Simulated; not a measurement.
# SrO: vibrations against volume, part 2 of 2

Aim: for SrO, follow the modes with volume.

DFT PBEsol, scalar-relativistic, plane waves, PAW. The steps go on from the part before.

## 6. Phonons at Γ at 1.02 V

The COD entry's cell or inner coordinates are ideal or old and differ from later refinements, so a difference from it is no clean test against experiment.

Input file input.yaml:

```yaml
crystal:
  lattice:
    - [0.0, 2.5781567341, 2.5781567341]
    - [2.5781567341, 0.0, 2.5781567341]
    - [2.5781567341, 2.5781567341, 0.0]
  atoms:
    - { symbol: Sr, position: [0.5, 0.5, 0.5] }
    - { symbol: O, position: [0.0, 0.0, 0.0] }
basis:
  ecutwfc: 420
kpoints:
  mp_grid: { grid: [8, 8, 8] }
hamiltonian:
  xc: pbesol
scf:
  occupations: { method: fixed }
output:
  eigenvalues: true
phonons:
  method: dfpt
  dielectric: true
  rigid_motions: translations
  eigenvectors: true
```

Launch:

```
$ dft run input.yaml --threads 1 --pin off --max-ram 2560MiB --backend cpu --events-out ev --progress --plain --runs-dir out
```

Standard output:

```text
Warning: RAYON_NUM_THREADS=1 ignored (pool sized by the plan → 1); use --threads N
Engine: dft, x86_64-unknown-linux-gnu
Pseudopotentials: kind: paw
Pseudopotential: Sr, paw, valence charge 10, recommended cutoff 420 eV (normal), Sr.paw
Pseudopotential: O, paw, valence charge 6, recommended cutoff 420 eV (normal), O.paw
Functional definition: PBEsol
  exchange = pbesol_x
  correlation = pbesol_c
Crystal: 2 atoms, lattice volume = 34.273 Å³
Basis set: ecut = 420 eV, 645 PW (Γ), exchange–correlation on 50×50×50 points (8 copies of the dense FFT grid, shifted against one another)
Bands: 12, of which v1, the nominal top of the filled ones, is band 8 counted from 1 (7 counted from 0)
Symmetry: 48 space group operations
k-points: 59 of 512 (irreducible under 8 space group operations, time reversal used)
Non-local potential: Sr, projectors of the file, l = 0: 3, l = 1: 2, l = 2: 2
Non-local potential: O, projectors of the file, l = 0: 2, l = 1: 2, l = 2: 1
PAW form: soft (Blöchl's): semilocal exchange-correlation on the pseudo side does not see the compensation charge
PAW frozen core: Sr, regenerated for the run's functional, and the local potential with it (the file was generated under x = pbe(κ = 0.804, μ = 0.2195149727645171), c = pbe(β = 0.06672455060314922))
PAW frozen core: O, regenerated for the run's functional, and the local potential with it (the file was generated under x = pbe(κ = 0.804, μ = 0.2195149727645171), c = pbe(β = 0.06672455060314922))
PAW one-centre angular grid: Sr, 110 points (default); XC on 64 Gauss nodes
PAW one-centre angular grid: O, 110 points (default); XC on 64 Gauss nodes
Initial density: superposition of atomic densities (neutral atoms: chi_scale 0, normalization atom), corrected by the library's trained network
Initial wavefunctions: pseudopotential atomic-orbital guess
Functional: x = pbesol(κ = 0.804, μ = 0.12345679012345678), c = pbesol(β = 0.046)
SCF iter   1: F=—  HF=-4056.127240 eV  |F-HF|=—  |Δ(HF+E_count)|=         —  Δρ=1.46e-2  dr2=6.96e-2  ethr=1.77e-3  ⟨swp⟩=6.0  Hψ=4594  notcnv=0  defer=107
preconditioner: auto → none  [insulator: Δε(μ)=2.969 eV  Ē_g=15.966 eV  n_scr=8 (ndim 8)  ℏωp=23.7 eV  f_vac=0.000  ε∞_Penn≈3.2]
SCF iter   2: F=—  HF=-4056.126449 eV  |F-HF|=—  |Δ(HF+E_count)|=   7.91e-4  Δρ=1.45e-2  dr2=6.47e-2  ethr=4.35e-4  ⟨swp⟩=2.0  Hψ=1586  notcnv=0  defer=113
SCF iter   3: F=—  HF=-4056.111711 eV  |F-HF|=—  |Δ(HF+E_count)|=   1.47e-2  Δρ=8.15e-4  dr2=1.95e-4  ethr=4.04e-4  ⟨swp⟩=2.0  Hψ=997  notcnv=0  defer=102
SCF iter   4: F=—  HF=-4056.111744 eV  |F-HF|=—  |Δ(HF+E_count)|=   3.36e-5  Δρ=2.89e-4  dr2=1.02e-5  ethr=1.22e-6  ⟨swp⟩=2.3  Hψ=1266  notcnv=0  defer=116
SCF iter   5: F=—  HF=-4056.111741 eV  |F-HF|=—  |Δ(HF+E_count)|=   2.96e-6  Δρ=4.73e-5  dr2=7.57e-7  ethr=6.40e-8  ⟨swp⟩=2.0  Hψ=1178  notcnv=0  defer=59
SCF iter   6: F=—  HF=-4056.111743 eV  |F-HF|=—  |Δ(HF+E_count)|=   2.22e-6  Δρ=1.21e-5  dr2=4.98e-8  ethr=4.73e-9  ⟨swp⟩=2.3  Hψ=1186  notcnv=0  defer=4
SCF iter   7: F=—  HF=-4056.111743 eV  |F-HF|=—  |Δ(HF+E_count)|=   5.65e-9  Δρ=1.75e-6  dr2=9.88e-10  ethr=3.11e-10  ⟨swp⟩=2.5  Hψ=1224  notcnv=0  defer=4
SCF iter   8: F=-4056.111743 eV  HF=-4056.111743 eV  |F-HF|=3.18e-12  |Δ(HF+E_count)|=  1.96e-10  Δρ=1.52e-7  dr2=7.23e-12  ethr=1.00e-12  ⟨swp⟩=9.4  Hψ=4861  notcnv=0
SCF 1 converged in 8 iterations: F = -4056.111743 eV  dr2 = 7.23e-12
DFPT response loops at Γ: preconditioner auto → none (the input reference at scf.mixing.eps_inf says where Resta's filter doesn't serve); β = 0.50; Broyden in place of MSR1
── the response to a field inside a basis, on 8×8×8 k-points: an SCF that follows is theirs, and a resumed run solves both again ──
Bands: 9, of which v1, the nominal top of the filled ones, is band 8 counted from 1 (7 counted from 0)
k-points: 60 of 512 (irreducible under 12 space group operations)
Initial density: handed on by an earlier stage of this run
Initial wavefunctions: pseudopotential atomic-orbital guess (no wavefunctions were taken with the density)
Eigensolver: Dense (60 Hₖ)
SCF iter   1: F=—  HF=-4056.114153 eV  |F-HF|=—  |Δ(HF+E_count)|=         —  Δρ=5.48e-4  dr2=1.60e-5  ethr=1.00e-1
preconditioner: auto → none  [insulator: Δε(μ)=3.389 eV  Ē_g=13.836 eV  n_scr=8 (ndim 8)  ℏωp=23.7 eV  f_vac=0.000  ε∞_Penn≈3.9]
SCF iter   2: F=—  HF=-4056.114160 eV  |F-HF|=—  |Δ(HF+E_count)|=   6.78e-6  Δρ=2.68e-4  dr2=1.06e-5  ethr=1.00e-7
SCF iter   3: F=—  HF=-4056.114163 eV  |F-HF|=—  |Δ(HF+E_count)|=   2.59e-6  Δρ=1.97e-4  dr2=7.30e-6  ethr=6.62e-8
SCF iter   4: F=-4056.114162 eV  HF=-4056.114162 eV  |F-HF|=1.28e-8  |Δ(HF+E_count)|=   9.04e-7  Δρ=1.61e-5  dr2=2.77e-8  ethr=4.56e-8
SCF 1 converged in 4 iterations: F = -4056.114162 eV  dr2 = 2.77e-8
DFPT response loops at Γ: mixed as the last ones told, above
SCF converged after 8 iterations
Free energy (F): -4056.111743 eV
Harris-Foulkes:  -4056.111743 eV  (|F-HF|=3.18e-12)
Internal energy: -4056.111743 eV  (E = F + TS)
E sigma→0 (E₀):  -4056.111743 eV
Fermi energy:    7.671291 eV
--- Per-component energies (eV) ---
  E_band       = -61.240710
  E_kinetic    = 421.571915
  E_local      = -866.946097  (includes V_loc(G=0)·N_el)
  E_nonlocal   = 251.754159
  E_hartree    = 233.282601
  E_xc         = -246.322373
  E_vxc        = -257.403330  (∫ρ·V_xc dr)
  E_paw        = -2796.372954  (= ΣΔE_a)
  E_vpaw       = -76.785031  (= ΣTr[D̂ρ^β])
  E_aug_tail   = 0.002395  (compensation charges beyond the density's cutoff)
  E_ewald      = -1053.251025
  E_core_change = 0.169635  (= ΣΔE_core)
  E_smearing   = -0.000000  (= −TS)
  E_closure    = -0.000000  (closes the sum)
  Σ components = -4056.111743   (vs F -4056.111743, Δ=0.00e0)
--- Band table (eV; the first three rows and the last of 59) ---
  k-point 0: bands = ["-24.5242", "-7.2901", "-6.1859", "-6.1859", "-6.1859", "7.6713", "7.6713", "7.6713", "11.4615", "13.8638", "13.8638", "13.8638"]
  k-point 1: bands = ["-24.5045", "-7.6478", "-6.1982", "-6.1982", "-5.8775", "7.2090", "7.4791", "7.4791", "12.1683", "13.6888", "14.1668", "14.1668"]
  k-point 2: bands = ["-24.4564", "-8.2129", "-6.2275", "-6.2275", "-5.4321", "6.3803", "7.0641", "7.0641", "13.5689", "13.7300", "14.9930", "14.9930"]
  k-point 58: bands = ["-24.3458", "-7.9470", "-6.8631", "-6.8631", "-5.6199", "6.5568", "7.2398", "7.2398", "13.6110", "13.6110", "16.2589", "18.8339"]
--- Phonons (Γ-DFPT): 2 representative perturbations + reference, on 59 of 512 k-points (Σ response iterations 6) ---
  k mesh reduced under 8 symmetry operations, with k and −k counted as one. Each operation leaves every solved perturbation unchanged. A smaller set is not considered because the run solves the response to a homogeneous field
  ASR residual: 1.461e-4 → 0.000e0 eV/Å²; symmetrization residual: 1.738e-6 eV/Å²
  ASR residual per site (eV/Å²): 1.36e-4 1.46e-4
  Γ frequencies (cm⁻¹): 0.00 0.00 0.00 190.80 190.80 190.80
  ε∞ (high-frequency dielectric tensor):
        3.859560    -0.000000     0.000000
       -0.000000     3.859560    -0.000000
        0.000000    -0.000000     3.859560
  ε⁰ (static dielectric tensor: ions relaxed, cell fixed):
       21.297690    -0.000000    -0.000000
       -0.000000    21.297690     0.000000
       -0.000000     0.000000    21.297690
  ε⁰ − ε∞ (ionic part):
       17.438130    -0.000000    -0.000000
       -0.000000    17.438130     0.000000
       -0.000000     0.000000    17.438130
  softest optical mode at Γ: 190.80 cm⁻¹; the repairs (sum rule, projections) moved no ω² at Γ by more than (1.63 cm⁻¹)²
  Born effective charges Z* (e; rows j = field, columns β = displacement):
    site 0:
         2.44576    0.00000    0.00000
        -0.00000    2.44576   -0.00000
        -0.00000    0.00000    2.44576
    site 1:
        -2.44576   -0.00000   -0.00000
         0.00000   -2.44576    0.00000
         0.00000   -0.00000   -2.44576
  Z* charge neutrality: 1.526e-3 e pre-enforcement
  solved inside a basis spanned on kpoints, on 8×8×8 k-points, its susceptibility summed on 12×12×12: ε∞ is read to err by 9.5e-3, Z* by 1.2e-2 e (field_mesh: kpoints solves on kpoints); Z* is corrected for what the basis lacks
  optical modes at Γ without the LO–TO term, one row a degenerate level:
      ω (cm⁻¹)  modes    IR ((D/Å)²/amu)
        190.80      3            30.6024
  optical modes at Γ + LO–TO along q̂ = [1.0000, 0.0000, 0.0000]:
      ω (cm⁻¹)  modes    IR ((D/Å)²/amu)
        190.80      2            20.4016
        448.19      1            10.2008
  optical modes at Γ + LO–TO along q̂ = [0.0000, 1.0000, 0.0000]:
      ω (cm⁻¹)  modes    IR ((D/Å)²/amu)
        190.80      2            20.4016
        448.19      1            10.2008
  optical modes at Γ + LO–TO along q̂ = [0.0000, 0.0000, 1.0000]:
      ω (cm⁻¹)  modes    IR ((D/Å)²/amu)
        190.80      2            20.4016
        448.19      1            10.2008
```

Run time: 17 s. Hardware: 1 thread of Intel Xeon Platinum 8488C (Sapphire Rapids), shared host; peak memory 0.44 GiB.

The optical modes at Γ, the three translations left out and without the macroscopic field of LO modes (i: imaginary):

```tsv
cm⁻¹	modes	IR intensity ((D/Å)²/amu)
191	3	30.60
```

Born effective charges (e), diagonal parts, one row a distinct site:

```tsv
atom	Z*xx	Z*yy	Z*zz	mean
Sr1	2.45	2.45	2.45	2.45
O2	-2.45	-2.45	-2.45	-2.45
```

Each polar mode adds Δε = (4.92064×10⁷/V)·S/ν² along x (S its oscillator strength in e²/amu, ν in cm⁻¹, V = 34.27 Å³):

```tsv
ν (cm⁻¹)	S_xx	Δε
190.8	0.4421	17.44
```

The sum is 17.44; with ε∞,xx = 3.86 that makes 21.30, and the run's static tensor has 21.30.

For a wave vector along x the longitudinal modes lie at 448 cm⁻¹. The Lyddane–Sachs–Teller product Π(ν_LO/ν_TO)² = 5.52 matches ε0/ε∞ = 5.52.

## 7. Mode Grüneisen parameters

γ = −d ln ν / d ln V from the cells at 0.98 and 1.02 of the volume, modes matched by rank (crossings can mismatch them); frequencies in cm⁻¹:

```tsv
0.98 V	V	1.02 V	γ
215	203	191	2.96
```

The strained cells stand under 1.98 and -1.78 GPa, so B = −dP/d ln V ≈ 94 GPa.

## 8. Results

The summary covers parts 1 to 2.

| quantity | value |
| --- | --- |
| optical modes at Γ (without the LO field) | 203 cm⁻¹ |
| ε∞, principal values | 3.87 |
| ε0 with the ions free | 19.8 |
| mean Born charges | Sr +2.46, O -2.46 e |
| LO modes for q along x | 458 cm⁻¹ |
| optical modes at Γ (without the LO field) at 0.98 V | 215 cm⁻¹ |
| optical modes at Γ (without the LO field) at 1.02 V | 191 cm⁻¹ |
| bulk modulus from the two pressures | 94 GPa |
| mode Grüneisen parameters | 2.96 to 2.96, mean 2.96 |
| dE_gap/d ln V on the mesh | 0.7 eV |
| ε0 (mean) at 0.98, 1, 1.02 V | 18.5, 19.8, 21.3 |

**Reading.** All optical modes at Γ are real, so no distortion that keeps the cell lowers the energy to second order; that says nothing of other wave vectors. The ions give 80 % of the static dielectric constant. Measured lines, each beside the nearest calculated frequency (matched by position alone): 227 measured, 203 calculated; 487 measured, 458 calculated cm⁻¹; the first is 227 cm⁻¹ (a printed reference work, data compilation). Every real mode has a positive γ; these are zone-centre modes alone. The gap on the mesh widens as the cell expands (3.18, 3.20, 3.21 eV).
